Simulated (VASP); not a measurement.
# PbSe (Clausthalite) (Fm-3m) in VASP: single point with r2SCAN

Aim: the single point of PbSe (Clausthalite) with r2SCAN.

All numbers are computed with VASP 6.6.1; they aren't measurements. Logs are shortened: lines on timing, memory, paths and dates and some standing lists are left out, and cuts for length are marked.

**What was measured.**

From a printed reference work, monograph, for a bulk crystal of PbSe at 4.2 K: band gap 0.15 eV (direct).

The results are compared with them further down.

## Step 1: Starting point

The structure is cubic, space group Fm-3m (No. 225). The conventional cell has a = 6.178 Å, b = 6.178 Å, c = 6.178 Å, α = 90.00°, β = 90.00°, γ = 90.00°. Around Pb (site symmetry m-3m) lie 6 Se at 3.09 Å. Se (site symmetry m-3m) is surrounded by 6 Pb at 3.09 Å.

## Step 2: Single point, r2SCAN

POSCAR reads:

```
PbSe
1.0
    0.0000000000      3.0888465193      3.0888465193
    3.0888465193      0.0000000000      3.0888465193
    3.0888465193      3.0888465193      0.0000000000
Pb Se
1 1
Direct
    0.0000000000      0.0000000000      0.0000000000
    0.5000000000      0.5000000000      0.5000000000
```

INCAR.step1 reads:

```
ALGO     = Normal         # electronic algorithm
EDIFF    = 1E-4           # SCF threshold, eV
ENCUT    = 520            # plane-wave cutoff, eV
GGA      = PE             # functional
ISMEAR   = 0              # smearing method
LASPH    = True           # aspherical terms in the spheres
LCHARG   = False          # write CHGCAR
LREAL    = False          # projectors in reciprocal space
LWAVE    = True           # write WAVECAR
NBANDS   = 17             # bands
NELM     = 60             # most SCF steps
PREC     = Accurate       # precision mode
SIGMA    = 0.01           # smearing width, eV
```

INCAR.step2 reads:

```
ALGO     = Normal         # electronic algorithm
EDIFF    = 1E-7           # SCF threshold, eV
ENCUT    = 520            # plane-wave cutoff, eV
ISIF     = 2              # what is computed and relaxed
ISMEAR   = 0              # smearing method
ISTART   = 1            
LASPH    = True           # aspherical terms in the spheres
LCHARG   = False          # write CHGCAR
LMIXTAU  = True         
LREAL    = False          # projectors in reciprocal space
LWAVE    = False          # write WAVECAR
METAGGA  = R2SCAN         # meta-GGA
NBANDS   = 17             # bands
NELM     = 60             # most SCF steps
PREC     = Accurate       # precision mode
SIGMA    = 0.01           # smearing width, eV
```

KPOINTS reads:

```
k-points
0
Gamma
  8 8 8
```

Potentials or basis: VASP PAW PBE potentials, release 64 (Pb_d, Se).

Started as:

```bash
$ cat potpaw_PBE.64/Pb_d/POTCAR potpaw_PBE.64/Se/POTCAR > POTCAR
$ cp INCAR.step1 INCAR
$ mpirun -np 1 vasp_std > vasp.out
$ cp INCAR.step2 INCAR
$ mpirun -np 1 vasp_std > vasp.out
```

OUTCAR:

```text
EDIFF = 1E-7
   ENCUT = 520
   ISIF = 2
   ISMEAR = 0
   ISTART = 1
   LASPH = True
   LREAL = False
   METAGGA = R2SCAN
   NELM = 60
   PREC = Accurate

 ion  position               nearest neighbor table
   1  0.000  0.000  0.000-   2 3.09   2 3.09   2 3.09   2 3.09   2 3.09   2 3.09
   2  0.500  0.500  0.500-   1 3.09   1 3.09   1 3.09   1 3.09   1 3.09   1 3.09

  LATTYP: Found a face centered cubic cell.
 ALAT       =     6.1776930386

  Lattice vectors:

 A1 = (   0.0000000000,   3.0888465193,   3.0888465193)
 A2 = (   3.0888465193,   0.0000000000,   3.0888465193)
 A3 = (   3.0888465193,   3.0888465193,   0.0000000000)

Analysis of symmetry for initial positions (statically):
=====================================================================
 Subroutine PRICEL returns:
 Original cell was already a primitive cell.

 Routine SETGRP: Setting up the symmetry group for a
 face centered cubic supercell.

 Subroutine GETGRP returns: Found 48 space group operations
 (whereof 48 operations were pure point group operations)
 out of a pool of 48 trial point group operations.

The static configuration has the point symmetry O_h .

Analysis of symmetry for dynamics (positions and initial velocities):
=====================================================================
 Subroutine PRICEL returns:
 Original cell was already a primitive cell.

 Routine SETGRP: Setting up the symmetry group for a
 face centered cubic supercell.

 Subroutine GETGRP returns: Found 48 space group operations
 (whereof 48 operations were pure point group operations)
 out of a pool of 48 trial point group operations.

The dynamic configuration has the point symmetry O_h .

 Subroutine INISYM returns: Found 48 space group operations
 (whereof 48 operations are pure point group operations),
 and found     1 'primitive' translations

----------------------------------------------------------------------------------------

                                     Primitive cell

  volume of cell :      58.9412

  direct lattice vectors                    reciprocal lattice vectors
     0.000000000  3.088846519  3.088846519    -0.161872724  0.161872724  0.161872724
     3.088846519  0.000000000  3.088846519     0.161872724 -0.161872724  0.161872724
     3.088846519  3.088846519  0.000000000     0.161872724  0.161872724 -0.161872724

  length of vectors
     4.368288640  4.368288640  4.368288640     0.280371782  0.280371782  0.280371782

  position of ions in fractional coordinates (direct lattice)
     0.000000000  0.000000000  0.000000000
     0.500000000  0.500000000  0.500000000

  ion indices of the primitive-cell ions
   primitive index   ion index
                 1           1
                 2           2

----------------------------------------------------------------------------------------

 KPOINTS: k-points

Automatic generation of k-mesh.
 Grid dimensions read from file:
 generate k-points for:    8    8    8

 Generating k-lattice:

  Cartesian coordinates                     Fractional coordinates (reciprocal lattice)
    -0.020234090  0.020234090  0.020234090     0.125000000  0.000000000  0.000000000
     0.020234090 -0.020234090  0.020234090     0.000000000  0.125000000  0.000000000
     0.020234090  0.020234090 -0.020234090     0.000000000  0.000000000  0.125000000

  Length of vectors
     0.035046473  0.035046473  0.035046473

  Shift w.r.t. Gamma in fractional coordinates (k-lattice)
     0.000000000  0.000000000  0.000000000

 Subroutine IBZKPT returns following result:
 ===========================================

 Found     29 irreducible k-points:

 Following reciprocal coordinates:
            Coordinates               Weight
  0.000000  0.000000  0.000000      1.000000
  0.125000  0.000000  0.000000      8.000000
  0.250000  0.000000  0.000000      8.000000
  0.375000  0.000000  0.000000      8.000000
  0.500000  0.000000  0.000000      4.000000
  0.125000  0.125000  0.000000      6.000000
[... 16 lines left out ...]
  0.500000  0.250000  0.125000     48.000000
 -0.375000  0.250000  0.125000     24.000000
 [... further k-points ...]
   k-points           NKPTS =     29   k-points in BZ     NKDIM =     29   number of bands    NBANDS=     17
   number of dos      NEDOS =    301   number of ions     NIONS =      2
   total plane-waves  NPLWV =  32768
   dimension x,y,z NGX =    32 NGY =   32 NGZ =   32
   dimension x,y,z NGXF=    64 NGYF=   64 NGZF=   64
   ions per type =               1   1
   NGX,Y,Z   is equivalent  to a cutoff of  12.18, 12.18, 12.18 a.u.
   NGXF,Y,Z  is equivalent  to a cutoff of  24.36, 24.36, 24.36 a.u.
 SYSTEM =  unknown system
   PREC   = accura    normal or accurate (medium, high low for compatibility)
   ISTART =      1    job   : 0-new  1-cont  2-samecut
   ICHARG =      0    charge: 1-file 2-atom 10-const
   ISPIN  =      1    spin polarized calculation?
   LNONCOLLINEAR =      F non collinear calculations
   LSORBIT =      F    spin-orbit coupling
   LASPH  =      T    aspherical Exc in radial PAW
   ENCUT  =  520.0 eV  38.22 Ry    6.18 a.u.   8.12  8.12  8.12*2*pi/ulx,y,z
   NELM   =     60;   NELMIN=  2; NELMDL=  0     # of ELM steps
   EDIFF  = 0.1E-06   stopping-criterion for ELM
   LREAL  =      F    real-space projection
   EDIFFG = 0.1E-05   stopping-criterion for IOM
   NSW    =      0    number of steps for IOM
   IBRION =     -1    ionic relax: 0-MD 1-quasi-New 2-CG
   NFREE  =      0    steps in history (QN), initial steepest desc. (CG)
   ISIF   =      2    stress and relaxation
   ISYM   =      2    0-nonsym 1-usesym 2-fastsym
   POTIM  = 0.5000    time-step for ionic-motion
   TEBEG  =    0.0;   TEEND  =   0.0 temperature during run
   PSTRESS=    0.0 pullay stress
   NELECT =      20.0000    total number of electrons
   NUPDOWN=      -1.0000    fix difference up-down
   EMIN   =  10.00;   EMAX   =-10.00  energy-range for DOS
   EFERMI =   0.00;   METHOD = LEGACY
   ISMEAR =     0;   SIGMA  =   0.01  broadening in eV -4-tet -1-fermi 0-gaus
   EFERMI_NEDOS =   21; number of points for ismear=-14 and -15
   IALGO  =     38    algorithm
   IMIX   =      4    mixing-type and parameters
     AMIX     =   0.40;   BMIX     =  1.00
     AMIX_MAG =   1.60;   BMIX_MAG =  1.00
  volume/ion in A,a.u.               =      29.47       198.88
  Fermi-wavevector in a.u.,A,eV,Ry     =   1.141857  2.157797 17.739794  1.303838
  Thomas-Fermi vector in A             =   2.278557
   LORBIT       =      0    0 simple, 1 ext, 2 COOP (PROOUT), +10 PAW based schemes
   METAGGA = R2SCAN    functional components
   LHFCALC =     F    Hartree Fock is set to
   AEXX    =    0.0000 exact exchange contribution
   IVDW    =     0    specifies the selected vdW correction
   LEPSILON=     F    determine dielectric tensor
   LRPA    =     F    only Hartree local field effects (RPA)
 non-spin polarized calculation
 Gauss-broadening in eV      SIGMA  =   0.01
  energy-cutoff  :      520.00
  volume of cell :       58.94
 maximum number of plane-waves:      1604
   NGX = 17   NGY = 17   NGZ = 17

 number of electron      19.9999993 magnetization

 Free energy of the ion-electron system (eV)
  ---------------------------------------------------
  ext. energy  EPLUGINS =         0.00000000
  ---------------------------------------------------
  free energy    TOTEN  =       -71.93937599 eV

  energy without entropy =      -71.93937599  energy(sigma->0) =      -71.93937599

 E-fermi :   4.5959     XC(G=0):  -9.9323

 val. band max:        4.5544445661   @ k =   0.5000   0.0000   0.0000
 cond. band min:       5.2250485623   @ k =   0.5000   0.0000   0.0000
 fundamental gap:      0.6706039962
 Fermi energy:         4.5959411161

 k-point     1 :       0.0000    0.0000    0.0000
  band No.  band energies     occupation
      1     -12.8471      2.00000
      2     -12.8471      2.00000
      3     -12.8471      2.00000
      4     -12.8424      2.00000
      5     -12.8424      2.00000
      6      -9.3337      2.00000
[... 9 lines left out ...]
     16      11.5941      0.00000
     17      13.2924      0.00000

 k-point     2 :       0.1250    0.0000    0.0000
  band No.  band energies     occupation
      1     -12.8472      2.00000
      2     -12.8472      2.00000
      3     -12.8466      2.00000
      4     -12.8414      2.00000
      5     -12.8414      2.00000
      6      -9.2170      2.00000
[... 9 lines left out ...]
     16      11.9378      0.00000
     17      14.3375      0.00000

 k-point     3 :       0.2500    0.0000    0.0000
  band No.  band energies     occupation
      1     -12.8550      2.00000
      2     -12.8550      2.00000
      3     -12.8454      2.00000
      4     -12.8315      2.00000
      5     -12.8315      2.00000
      6      -8.8982      2.00000
[... 9 lines left out ...]
     16      12.8174      0.00000
     17      16.2389      0.00000

 k-point     4 :       0.3750    0.0000    0.0000
  band No.  band energies     occupation
      1     -12.8631      2.00000
      2     -12.8631      2.00000
      3     -12.8444      2.00000
      4     -12.8212      2.00000
      5     -12.8212      2.00000
      6      -8.5004      2.00000
[... 9 lines left out ...]
     16      14.1357      0.00000
     17      16.4922      0.00000
[... 343 lines left out ...]
      1     -12.8804      2.00000
      2     -12.8491      2.00000
      3     -12.8461      2.00000
      4     -12.8282      2.00000
      5     -12.8238      2.00000
      6      -8.6279      2.00000
[... 9 lines left out ...]
     16      14.6118      0.00000
     17      15.1167      0.00000

 k-point    23 :       0.5000    0.2500    0.1250
  band No.  band energies     occupation
      1     -12.8923      2.00000
      2     -12.8518      2.00000
      3     -12.8431      2.00000
      4     -12.8253      2.00000
      5     -12.8184      2.00000
      6      -8.2798      2.00000
[... 9 lines left out ...]
     16      15.0347      0.00000
     17      16.1858      0.00000

 k-point    24 :      -0.3750    0.2500    0.1250
  band No.  band energies     occupation
      1     -12.8967      2.00000
      2     -12.8548      2.00000
      3     -12.8371      2.00000
      4     -12.8285      2.00000
      5     -12.8152      2.00000
      6      -8.1114      2.00000
[... 9 lines left out ...]
     16      15.9519      0.00000
     17      16.1263      0.00000

 [... further k-points ...]
[... 5 lines left out ...]
  --------------------------------------------------------------------------------------
  -------------------------------------------------------------------------------------
  Total        0.0005124      0.0005124      0.0005124     -0.0000000      0.0000000     -0.0000000
  in kB        0.0139290      0.0139290      0.0139290     -0.0000000      0.0000000     -0.0000000
  external PRESSURE =       0.0139290 kB  Pullay stress =       0.0000000 kB

 VOLUME and BASIS-vectors are now :
 -----------------------------------------------------------------------------
  energy-cutoff  :      520.00
  volume of cell :       58.94
      direct lattice vectors                 reciprocal lattice vectors
     0.000000000  3.088846519  3.088846519    -0.161872724  0.161872724  0.161872724
     3.088846519  0.000000000  3.088846519     0.161872724 -0.161872724  0.161872724
     3.088846519  3.088846519  0.000000000     0.161872724  0.161872724 -0.161872724

 POSITION                                       TOTAL-FORCE (eV/Angst)
 -----------------------------------------------------------------------------------
      0.00000      0.00000      0.00000        -0.000000      0.000000      0.000000
      3.08885      3.08885      3.08885         0.000000     -0.000000     -0.000000
 -----------------------------------------------------------------------------------
    total drift:                                0.000000     -0.000000     -0.000000

  FREE ENERGIE OF THE ION-ELECTRON SYSTEM (eV)
  ---------------------------------------------------
  free  energy   TOTEN  =       -71.9393759860 eV

  energy  without entropy=      -71.9393759860  energy(sigma->0) =      -71.93937599
```

Run time: 1.8 min. Hardware: 1 thread of AMD EPYC 7R43 (Zen 3), shared host; peak memory 0.17 GiB.

What came out:

| Quantity | Value |
| --- | --- |
| Free energy | -71.9394 eV |
| Pressure | 0.0 GPa |
| Band gap on the k mesh | 0.67 eV, direct |

Levels at points of the mesh, in eV from the valence-band top:
```
           k point  band 8  band 9  band 10  band 11  band 12  band 13
(0.00, 0.00, 0.00)   -1.88   -1.88    -1.88     5.00     5.00     5.00
(0.50, 0.00, 0.00)   -1.48   -1.48     0.00     0.67     2.00     2.00
(0.50, 0.50, 0.00)   -4.90   -3.19    -3.19     4.16     5.91     5.91
```

Caveat: the PAW data sets were made with another functional, which shifts forces and pressure a little; spin-orbit coupling is left out, which as a rule narrows the gap of such compounds by several tenths of an eV.

## Step 3: Against experiment

Step 2. Measured gap of PbSe: 0.15 eV (direct; 4.2 K; a printed reference work, monograph). This calculation gives 0.67 eV (+0.52 eV). 2 values of this kind are on record (0.15 to 0.28 eV); this one was drawn at random. Spin-orbit coupling on Pb, Se is left out. The value is that of r2SCAN on a finite k mesh, which can miss the band edges, without temperature or zero-point motion.
